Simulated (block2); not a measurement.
# NO2 (nitrogen dioxide): DMRG/STO-3G

Aim: the vertical doublet–quartet gap of NO2 (nitrogen dioxide) at DMRG/STO-3G, from 2 runs. 

The results are computed with block2 0.5.4.

3 further runs of the same task are left out: 3 set aside as unsound or not needed.

**Experimental background.**

Nitrogen dioxide is a bent molecule. In the gas phase, a compiled structure gives an N–O bond length of 1.188 ± 0.005 Å and an O–N–O angle of 134.10 ± 0.25° [4].

Its compiled enthalpy of formation from the elements, for the ideal gas at 0 K, is 8.59 ± 0.2 kcal/mol [1]. At 298 K, reference works give 34.23 ± 0.5 kJ/mol [2] and 7.93 kcal/mol [3]. The second of these is about 33 kJ/mol, so the two differ by roughly 1 kJ/mol, more than the uncertainty attached to the first. The molar heat capacity of the gas at constant volume is listed as 6.9 cal/(mol K) at room temperature [8].

The first adiabatic ionisation energy is 9.586 ± 0.002 eV [6] and the electron affinity 2.273 eV [7], both compiled values. The gas-phase proton affinity is tabulated as 591.0 kJ/mol [5]. For the oxygen 1s level, a compilation of gas-phase photoelectron data gives a binding energy of 541.3 eV [11].

The permanent electric dipole moment is listed as 0.316 × 10⁻¹⁸ esu cm, and the mean polarisability volume as 30.2 × 10⁻²⁵ cm³ [9].

In the near infrared, the ν₁+3ν₃ combination band of the main isotopologue, ¹⁶O¹⁴N¹⁶O, is centred at 5984.7 cm⁻¹, a value quoted from earlier work [10]. The same band of ¹⁸O¹⁴N¹⁸O was first observed at 5854 cm⁻¹, with a Fourier-transform spectrometer coupled to an optical cavity that lengthens the absorption path [10]. That measurement was made at room temperature on a gas mixture at a total pressure of 8.2 mbar, prepared by oxygen exchange between NO₂ and H₂¹⁸O [10]. Replacing both oxygen atoms thus lowers the band centre by about 131 cm⁻¹. Because of anharmonicity, both centres lie below the corresponding sums of harmonic wavenumbers.

Sources

[1] a printed reference work, on enthalpies of formation of small gas molecules
[2] a printed reference work, on thermodynamic properties of minerals and nitrogen compounds
[3] a printed reference work, on thermochemical properties of nickel, niobium and nitrogen compounds
[4] a printed reference work, on bond lengths and angles of inorganic molecules
[5] a printed reference work, on gas-phase proton affinities and ionisation energies
[6] a printed reference work, on ionisation energies of gas-phase atoms and small molecules
[7] a printed reference work, on electron affinities and ionization of atoms and molecules
[8] a printed reference work, on kinetic theory and specific heats of gases
[9] a printed reference work, on physical properties of adsorbate gases and vapors
[10] "Experimental observation of the ν1+3ν3 combination bands of 16O14N18O and 18O14N18O in the near infrared spectral region" (2024, doi:10.1016/j.heliyon.2024.e24853)
[11] a printed reference work, on core-level binding energies from photoelectron spectroscopy

This is context; the session makes no direct comparison.

### Step 1. The system as given

The species is NO2 (3 atoms), meant as a doublet with charge 0. As SMILES, `[O]N=O`. The shape is that of a PBE0-D4/def2-TZVP optimisation.

Bond lengths: O1–N2 1.183 Å, N2–O3 1.183 Å. Angles: O1–N2–O3 134.8°.

### Step 2. The energy at DMRG/STO-3G

mol.xyz

```xyz
3
NO2
O      0.209760    -1.082190     0.000620
N     -0.265470    -0.009110    -0.145890
O      0.055690     1.091300     0.145270
```

job.py

```python
import numpy as np
from pyscf import cc, dft, gto, mcscf, mp, scf
from pyblock2._pyscf.ao2mo import integrals as itg
from pyblock2.driver.core import DMRGDriver, SymmetryTypes

geom = "mol.xyz"
mol = gto.M(
    atom=geom,
    basis="sto-3g",
    spin=1,
    verbose=4,
    max_memory=2000,
)
print("nao = %d" % (mol.nao))
mf = scf.ROHF(mol)
mf.conv_tol = 1e-10
mf.max_cycle = 200
mf.kernel()
if not mf.converged:
    mf = mf.newton().run(mf.mo_coeff, mf.mo_occ)
print(f"E(SCF) = {mf.e_tot:.10f}")
ref = scf.UHF(mol).run(mf.make_rdm1(), conv_tol=1e-10)
pt = mp.MP2(ref, frozen=3).run()
mycc = cc.CCSD(ref, frozen=3)
mycc.max_cycle = 150
mycc.kernel()
print(f"MP2 total energy = {pt.e_tot:.10f}")
if mycc.converged:
    print("CCSD total energy = %.10f" % (mycc.e_tot))
    print(f"E(CCSD(T)) = {mycc.e_tot + mycc.ccsd_t():.10f}")
ks = dft.UKS(mol, xc="b3lyp").set(conv_tol=1e-9, verbose=3).run(mf.make_rdm1())
if ks.converged:
    print(f"E(B3LYP) = {ks.e_tot:.8f}")
ks = dft.UKS(mol, xc="bhandhlyp").set(conv_tol=1e-9, verbose=3).run(mf.make_rdm1())
if ks.converged:
    print(f"E(BHLYP) = {ks.e_tot:.8f}")
ks = dft.UKS(mol, xc="r2scan").set(conv_tol=1e-9, verbose=3).run(mf.make_rdm1())
if ks.converged:
    print(f"E(r2SCAN) = {ks.e_tot:.8f}")
ks = dft.UKS(mol, xc="revpbe").set(conv_tol=1e-9, verbose=3).run(mf.make_rdm1())
if ks.converged:
    print(f"E(revPBE) = {ks.e_tot:.8f}")
occ_no, mo = mcscf.addons.make_natural_orbitals(mp.MP2(mf.to_uhf(), frozen=3).run())
mf.mo_coeff = mo
ncas, n_elec, spin, ecore, h1e, g2e, orb_sym = itg.get_rhf_integrals(mf, ncore=3, ncas=12, pg_symm=False, g2e_symm=1)
driver = DMRGDriver(scratch="./tmp", symm_type=SymmetryTypes.SU2, stack_mem=1500 << 20, n_threads=1)
idx = driver.orbital_reordering(h1e, g2e, method="fiedler")
print("orbital order:", idx.tolist())
h1e = h1e[np.ix_(idx, idx)]
g2e = g2e[np.ix_(idx, idx, idx, idx)]
orb_sym = np.array(orb_sym)[idx]
driver.initialize_system(n_sites=ncas, n_elec=n_elec, spin=spin, orb_sym=orb_sym)
mpo = driver.get_qc_mpo(h1e=h1e, g2e=g2e, ecore=ecore, iprint=1)
occs = np.array([1.9] * 8 + [1.0] * 1 + [0.1] * 3)[idx]
ket = driver.get_random_mps(tag="GS", bond_dim=25, nroots=1, occs=occs)
bond_dims = [25] * 4 + [50] * 3 + [100] * 2
noises = [0.0001] * 4 + [0.0001] * 3 + [1e-05] * 2 + [0]
thrds = [1e-07] * 9
e = driver.dmrg(mpo, ket, n_sweeps=15, tol=1e-06, bond_dims=bond_dims, noises=noises, thrds=thrds, iprint=2)
ms, dws, es = driver.get_dmrg_results()
print("max discarded weight = %.3e" % (dws[-1]))
print(f"total energy = {e:.10f}")
dm1 = driver.get_1pdm(ket)
print("NOONs =", np.round(np.linalg.eigvalsh(dm1)[::-1], 5).tolist())
c_act = mf.mo_coeff[:, 3:15][:, idx]
dm_ao = c_act @ dm1 @ c_act.T + 2 * mf.mo_coeff[:, :3] @ mf.mo_coeff[:, :3].T
print("dipole moment (debye) =", np.round(scf.hf.dip_moment(mol, dm_ao, verbose=0), 4).tolist())
print("max block entropy = %.4f" % (max(driver.get_bipartite_entanglement(ket))))
ci = mcscf.CASCI(mf, 12, (9, 8))
ci.fix_spin_(ss=0.75)
ci.fcisolver.conv_tol = 1e-10
ci.fcisolver.max_cycle = 200
ci.kernel()
print("E(FCI) = %.10f" % (ci.e_tot))
```

On the command line:

```bash
$ python job.py
```

The log of the run:

```text
[INPUT] verbose = 4
[INPUT] num. atoms = 3
[INPUT] num. electrons = 23
[INPUT] charge = 0
[INPUT] spin (= nelec alpha-beta = 2S) = 1
[INPUT] symmetry False subgroup None
[INPUT] Mole.unit = angstrom
[INPUT] Symbol           X                Y                Z      unit          X                Y                Z       unit  Magmom
[INPUT]  1 O      0.209760000000  -1.082190000000   0.000620000000 AA    0.396388951889  -2.045042714743   0.001171630197 Bohr   0.0
[INPUT]  2 N     -0.265470000000  -0.009110000000  -0.145890000000 AA   -0.501665594288  -0.017215404995  -0.275692144313 Bohr   0.0
[INPUT]  3 O      0.055690000000   1.091300000000   0.145270000000 AA    0.105238847877   2.062258119738   0.274520514116 Bohr   0.0

nuclear repulsion = 65.6205622004729
number of shells = 9
number of NR pGTOs = 45
number of NR cGTOs = 15
basis = sto-3g
ecp = {}
CPU time:         0.72
nao = 15

[... 160 lines left out ...]
converged SCF energy = -202.228819849704  <S^2> = 0.75164794  2S+1 = 2.0016473
[... 101 lines left out ...]
 <-- Site =    9-  10 .. Mmps =    9 Ndav =   6 E =   -201.4544670313 Error = 0.00e+00 FLOPS = 4.09e+08 Tdav = 0.00 T = 0.01
[... 26 lines left out ...]
 --> Site =    8-   9 .. Mmps =   25 Ndav =   2 E =   -201.4779719350 Error = 3.60e-08 FLOPS = 7.26e+08 Tdav = 0.00 T = 0.02
[... 35 lines left out ...]
 --> Site =    4-   5 .. Mmps =   50 Ndav =   6 E =   -201.4814822217 Error = 5.53e-05 FLOPS = 1.88e+09 Tdav = 0.03 T = 0.08
[... 35 lines left out ...]
 --> Site =    0-   1 .. Mmps =    4 Ndav =   1 E =   -201.4823143945 Error = 0.00e+00 FLOPS = 2.51e+08 Tdav = 0.00 T = 0.00
[... 26 lines left out ...]
 <-- Site =    3-   4 .. Mmps =  100 Ndav =   7 E =   -201.4831790737 Error = 3.11e-06 FLOPS = 2.63e+09 Tdav = 0.09 T = 0.21
[... 35 lines left out ...]
 <-- Site =    7-   8 .. Mmps =   84 Ndav =   1 E =   -201.4832178738 Error = 2.37e-21 FLOPS = 2.38e+09 Tdav = 0.01 T = 0.08
[... 21 lines left out ...]
 --> Site =    5-   6 .. Mmps =  100 Ndav =   4 E =   -201.4832258441 Error = 1.26e-06 FLOPS = 2.84e+09 Tdav = 0.22 T = 0.60
 --> Site =    6-   7 .. Mmps =  100 Ndav =   2 E =   -201.4832204585 Error = 2.04e-10 FLOPS = 2.79e+09 Tdav = 0.06 T = 0.41
 --> Site =    7-   8 .. Mmps =  100 Ndav =   1 E =   -201.4832204572 Error = 1.22e-17 FLOPS = 2.49e+09 Tdav = 0.01 T = 0.10
 --> Site =    8-   9 .. Mmps =   69 Ndav =   1 E =   -201.4832204572 Error = 1.81e-20 FLOPS = 1.61e+09 Tdav = 0.00 T = 0.06
 --> Site =    9-  10 .. Mmps =   38 Ndav =   1 E =   -201.4832204572 Error = 1.12e-20 FLOPS = 7.51e+08 Tdav = 0.00 T = 0.03
 --> Site =   10-  11 .. Mmps =   28 Ndav =   1 E =   -201.4832204572 Error = 3.87e-29 FLOPS = 1.73e+08 Tdav = 0.00 T = 0.01
[... 8 lines left out ...]
max discarded weight = 1.254e-05
total energy = -201.4832699019
NOONs = [1.99791, 1.99771, 1.98481, 1.98106, 1.96753, 1.96141, 1.94247, 1.88282, 1.05631, 0.15889, 0.04298, 0.0261]
dipole moment (debye) = [0.0756, 0.0026, 0.0416]
max block entropy = 0.5241

******** <class 'pyscf.mcscf.casci.CASCI'> ********
CAS (9e+8e, 12o), ncore = 3, nvir = 0
natorb = False
canonicalization = True
sorting_mo_energy = False
max_memory 2000 MB (current use 300 MB)
******** <class 'pyscf.fci.addons.SpinPenaltyFCISolver'> ********
max. cycles = 200
conv_tol = 1e-10
davidson only = True
linear dependence = 1e-12
level shift = 0.001
max iter space = 12
max_memory 2000 MB
nroots = 1
pspace_size = 400
spin = None
Density matrix diagonal elements [1.99784915 1.99751551 1.98462714 1.97915356 1.95760227 1.96610253
 1.94240776 1.88275724 1.05538193 0.16280248 0.04623564 0.0275648 ]
CASCI converged
CASCI E = -201.483293921181  E(CI) = -75.9195706527000  S^2 = 0.7500000
E(FCI) = -201.4832939212
```

Wall time 23 s (1 thread of Arm Neoverse N1, shared host); peak memory 0.29 GiB.

### Step 3. The quartet: the energy at DMRG/STO-3G

job.py

```python
import numpy as np
from pyscf import cc, dft, gto, mcscf, mp, scf
from pyblock2._pyscf.ao2mo import integrals as itg
from pyblock2.driver.core import DMRGDriver, SymmetryTypes

mol = gto.M(atom="""
O
N 1 1.182713
O 2 1.182717 1 134.7938
""", basis="sto-3g", spin=3, verbose=3, max_memory=2000)
print("nao                            = %d" % (mol.nao))
mf = scf.ROHF(mol)
mf.conv_tol = 1e-10
mf.max_cycle = 200
mf.kernel()
if not mf.converged:
    mf = mf.newton().run(mf.mo_coeff, mf.mo_occ)
print(f"reference energy               = {mf.e_tot:.10f}")
# single-reference ladder for comparison
ref = scf.UHF(mol).run(mf.make_rdm1(), conv_tol=1e-10)
pt = mp.MP2(ref, frozen=3).run()
mycc = cc.CCSD(ref, frozen=3)
mycc.max_cycle = 150
mycc.kernel()
print(f"E(MP2)                         = {pt.e_tot:.10f}")
if mycc.converged:
    print(f"CCSD total energy              = {mycc.e_tot:.10f}")
    print(f"E(CCSD(T))                     = {mycc.e_tot + mycc.ccsd_t():.10f}")
# a few density functionals on the same geometry and basis
ks = dft.UKS(mol, xc="b3lyp").set(conv_tol=1e-9, verbose=3).run(mf.make_rdm1())
if ks.converged:
    print(f"E(B3LYP)                       = {ks.e_tot:.8f}")
ks = dft.UKS(mol, xc="bhandhlyp").set(conv_tol=1e-9, verbose=3).run(mf.make_rdm1())
if ks.converged:
    print(f"E(BHLYP)                       = {ks.e_tot:.8f}")
ks = dft.UKS(mol, xc="r2scan").set(conv_tol=1e-9, verbose=3).run(mf.make_rdm1())
if ks.converged:
    print("E(r2SCAN)                      = %.8f" % (ks.e_tot))
ks = dft.UKS(mol, xc="revpbe").set(conv_tol=1e-9, verbose=3).run(mf.make_rdm1())
if ks.converged:
    print("E(revPBE)                      = %.8f" % (ks.e_tot))
ncas, n_elec, spin, ecore, h1e, g2e, orb_sym = itg.get_rhf_integrals(mf, ncore=3, ncas=12, pg_symm=False, g2e_symm=1)
driver = DMRGDriver(scratch="./tmp", symm_type=SymmetryTypes.SU2, stack_mem=1500 << 20, n_threads=1)
# order the orbitals along the chain
idx = driver.orbital_reordering(h1e, g2e, method="gaopt")
print("orbital order:", idx.tolist())
h1e = h1e[np.ix_(idx, idx)]
g2e = g2e[np.ix_(idx, idx, idx, idx)]
orb_sym = np.array(orb_sym)[idx]
driver.initialize_system(n_sites=ncas, n_elec=n_elec, spin=spin, orb_sym=orb_sym)
mpo = driver.get_qc_mpo(h1e=h1e, g2e=g2e, ecore=ecore, iprint=0)
occs = np.array([1.9] * 7 + [1.0] * 3 + [0.1] * 2)[idx]
ket = driver.get_random_mps(tag="GS", bond_dim=25, nroots=1, occs=occs)
bond_dims = [25] * 3 + [50] * 3 + [100] * 3
noises = [0.0001] * 3 + [0.0001] * 3 + [1e-05] * 3 + [0]
thrds = [1e-08] * 9
e = driver.dmrg(mpo, ket, n_sweeps=15, tol=1e-07, bond_dims=bond_dims, noises=noises, thrds=thrds, iprint=1)
ms, dws, es = driver.get_dmrg_results()
print("DW                             = %.3e" % (dws[-1]))
print(f"E(final)                       = {e:.10f}")
dm1 = driver.get_1pdm(ket)
print("NOONs                          =", np.round(np.linalg.eigvalsh(dm1)[::-1], 5).tolist())
c_act = mf.mo_coeff[:, 3:15][:, idx]
dm_ao = c_act @ dm1 @ c_act.T + 2 * mf.mo_coeff[:, :3] @ mf.mo_coeff[:, :3].T
print("dipole / D                     =", np.round(scf.hf.dip_moment(mol, dm_ao, verbose=0), 4).tolist())
print(f"max block entropy              = {max(driver.get_bipartite_entanglement(ket)):.4f}")
csf, coef = driver.get_csf_coefficients(ket, cutoff=0.08, iprint=1)
print("c0^2                           = %.4f" % (np.max(np.abs(coef)) ** 2))
# exact diagonalisation in the same space
ci = mcscf.CASCI(mf, 12, (10, 7))
ci.fix_spin_(ss=3.75)
ci.fcisolver.conv_tol = 1e-10
ci.fcisolver.max_cycle = 200
ci.kernel()
print("FCI energy                     = %.10f" % (ci.e_tot))
```

On the command line:

```bash
$ python job.py
```

The log of the run:

```text
nao                            = 15
converged SCF energy = -201.212938669205
reference energy               = -201.2129386692
converged SCF energy = -201.217276789962  <S^2> = 3.759661  2S+1 = 4.0048276
E(UMP2) = -201.295643036576  E_corr = -0.0783662466139546
E(SCS-UMP2) = -201.289352410537  E_corr = -0.072075620575541
E(UCCSD) = -201.3253146178232  E_corr = -0.1080378278612227
E(MP2)                         = -201.2956430366
CCSD total energy              = -201.3253146178
UCCSD(T) correction = -0.00172927355448855
E(CCSD(T))                     = -201.3270438914

WARN: HOMO -0.0610289555168891 >= LUMO -0.102465708178821

WARN: HOMO -0.0560872078161514 >= LUMO -0.107701583370653

WARN: HOMO -0.0580155305410591 >= LUMO -0.106932147725694

WARN: HOMO -0.0571241370215511 >= LUMO -0.108582756923025

WARN: HOMO -0.0570468009667175 >= LUMO -0.108503919317461

WARN: HOMO -0.0570530742993175 >= LUMO -0.108495797204287

WARN: HOMO -0.057053829379021 >= LUMO -0.108494334101775

WARN: HOMO -0.0570542206886793 >= LUMO -0.108493482108462

converged SCF energy = -202.079543232966  <S^2> = 3.7517462  2S+1 = 4.000873
E(B3LYP)                       = -202.07954323
converged SCF energy = -202.023189054832  <S^2> = 3.7541512  2S+1 = 4.0020751
E(BHLYP)                       = -202.02318905

WARN: HOMO -0.015354285980394 >= LUMO -0.127663991630858

WARN: HOMO -0.00891771117717277 >= LUMO -0.136170507098205

WARN: HOMO -0.0109929364167692 >= LUMO -0.135402069566335

WARN: HOMO -0.010391595020003 >= LUMO -0.136929302433185

WARN: HOMO -0.0102812201570019 >= LUMO -0.13690775134633

WARN: HOMO -0.0102806464406892 >= LUMO -0.136895900328709

WARN: HOMO -0.0102808688919018 >= LUMO -0.136893134201919

WARN: HOMO -0.0102814108896886 >= LUMO -0.136891538125468

WARN: HOMO -0.010281214946086 >= LUMO -0.13689160759227

converged SCF energy = -202.038866263782  <S^2> = 3.7517793  2S+1 = 4.0008895
E(r2SCAN)                      = -202.03886626

WARN: HOMO 0.00884452058133711 >= LUMO -0.146391565036036

WARN: HOMO 0.018295891758451 >= LUMO -0.150991134306023

WARN: HOMO 0.0150682585138576 >= LUMO -0.148646783089927

WARN: HOMO 0.0151630202897562 >= LUMO -0.149840239587104

WARN: HOMO 0.0152263403938002 >= LUMO -0.14980932356646

WARN: HOMO 0.015233822077772 >= LUMO -0.149804865293421

WARN: HOMO 0.0152340909881894 >= LUMO -0.149804452414224

WARN: HOMO 0.0152337088211731 >= LUMO -0.149803904142031

WARN: HOMO 0.0152337849007592 >= LUMO -0.149803976447586

converged SCF energy = -202.061020375488  <S^2> = 3.7507445  2S+1 = 4.0003722
E(revPBE)                      = -202.06102038
orbital order: [3, 6, 9, 0, 1, 2, 4, 10, 11, 8, 7, 5]

Sweep =    0 | Direction =  forward | Bond dimension =   25 | Noise =  1.00e-04 | Dav threshold =  1.00e-08
Time elapsed =      0.368 | E =    -201.3067446876 | DW = 5.20374e-05

Sweep =    1 | Direction = backward | Bond dimension =   25 | Noise =  1.00e-04 | Dav threshold =  1.00e-08
Time elapsed =      0.808 | E =    -201.3222678071 | DE = -1.55e-02 | DW = 4.36127e-04

Sweep =    2 | Direction =  forward | Bond dimension =   25 | Noise =  1.00e-04 | Dav threshold =  1.00e-08
Time elapsed =      1.298 | E =    -201.3246798044 | DE = -2.41e-03 | DW = 5.96640e-04

Sweep =    3 | Direction = backward | Bond dimension =   50 | Noise =  1.00e-04 | Dav threshold =  1.00e-08
Time elapsed =      2.019 | E =    -201.3266992834 | DE = -2.02e-03 | DW = 2.63101e-05

Sweep =    4 | Direction =  forward | Bond dimension =   50 | Noise =  1.00e-04 | Dav threshold =  1.00e-08
Time elapsed =      3.021 | E =    -201.3271999869 | DE = -5.01e-04 | DW = 9.05233e-05

Sweep =    5 | Direction = backward | Bond dimension =   50 | Noise =  1.00e-04 | Dav threshold =  1.00e-08
Time elapsed =      4.003 | E =    -201.3273407055 | DE = -1.41e-04 | DW = 8.16190e-05

Sweep =    6 | Direction =  forward | Bond dimension =  100 | Noise =  1.00e-05 | Dav threshold =  1.00e-08
Time elapsed =      5.717 | E =    -201.3278052797 | DE = -4.65e-04 | DW = 2.04301e-06

Sweep =    7 | Direction = backward | Bond dimension =  100 | Noise =  1.00e-05 | Dav threshold =  1.00e-08
Time elapsed =      8.318 | E =    -201.3279293589 | DE = -1.24e-04 | DW = 4.72331e-06

Sweep =    8 | Direction =  forward | Bond dimension =  100 | Noise =  1.00e-05 | Dav threshold =  1.00e-08
Time elapsed =     10.522 | E =    -201.3279544007 | DE = -2.50e-05 | DW = 6.71889e-06

Sweep =    9 | Direction = backward | Bond dimension =  100 | Noise =  0.00e+00 | Dav threshold =  1.00e-08
Time elapsed =     12.627 | E =    -201.3279544202 | DE = -1.95e-08 | DW = 5.15050e-06

DW                             = 5.150e-06
E(final)                       = -201.3279544202
NOONs                          = [1.99774, 1.99755, 1.98738, 1.9871, 1.97188, 1.9712, 1.95211, 1.03905, 1.02615, 1.01075, 0.0368, 0.02228]
dipole / D                     = [-0.1259, 0.0, 0.3024]
max block entropy              = 0.4148
DTRIE T =      0.002
Number of CSF =          3 (cutoff =      0.08)
Sum of weights of included CSF =    0.933431280503118

CSF          0 22-222200--2  =   -0.950507362771909
CSF          1 2-2222200-2-  =    0.137093842988668
CSF          2 22-2222002--  =   -0.105699158152315
c0^2                           = 0.9035
CASCI E = -201.327977201138  E(CI) = -75.7643744415316  S^2 = 3.7500000
FCI energy                     = -201.3279772011
```

It took 27 s on 1 thread of Arm Neoverse N1, shared host; peak memory 0.29 GiB.

### Step 4. Results

Level: DMRG/STO-3G, 3 core orbitals frozen.

| quantity | value |
| --- | --- |
| run 1, DMRG/STO-3G: total energy | -201.48327 Eh |
| run 1, DMRG/STO-3G: dipole moment (of the density that the program reports) | 0.09 D |
| quartet: total energy | -201.32795 Eh |
| quartet: dipole moment (of the density that the program reports) | 0.33 D |
| vertical energy of the quartet above the doublet | 4.226 eV |

At this shape the quartet lies 4.23 eV (97 kcal/mol) above the doublet. In a minimal basis such a difference can be off by several eV, whatever the method.
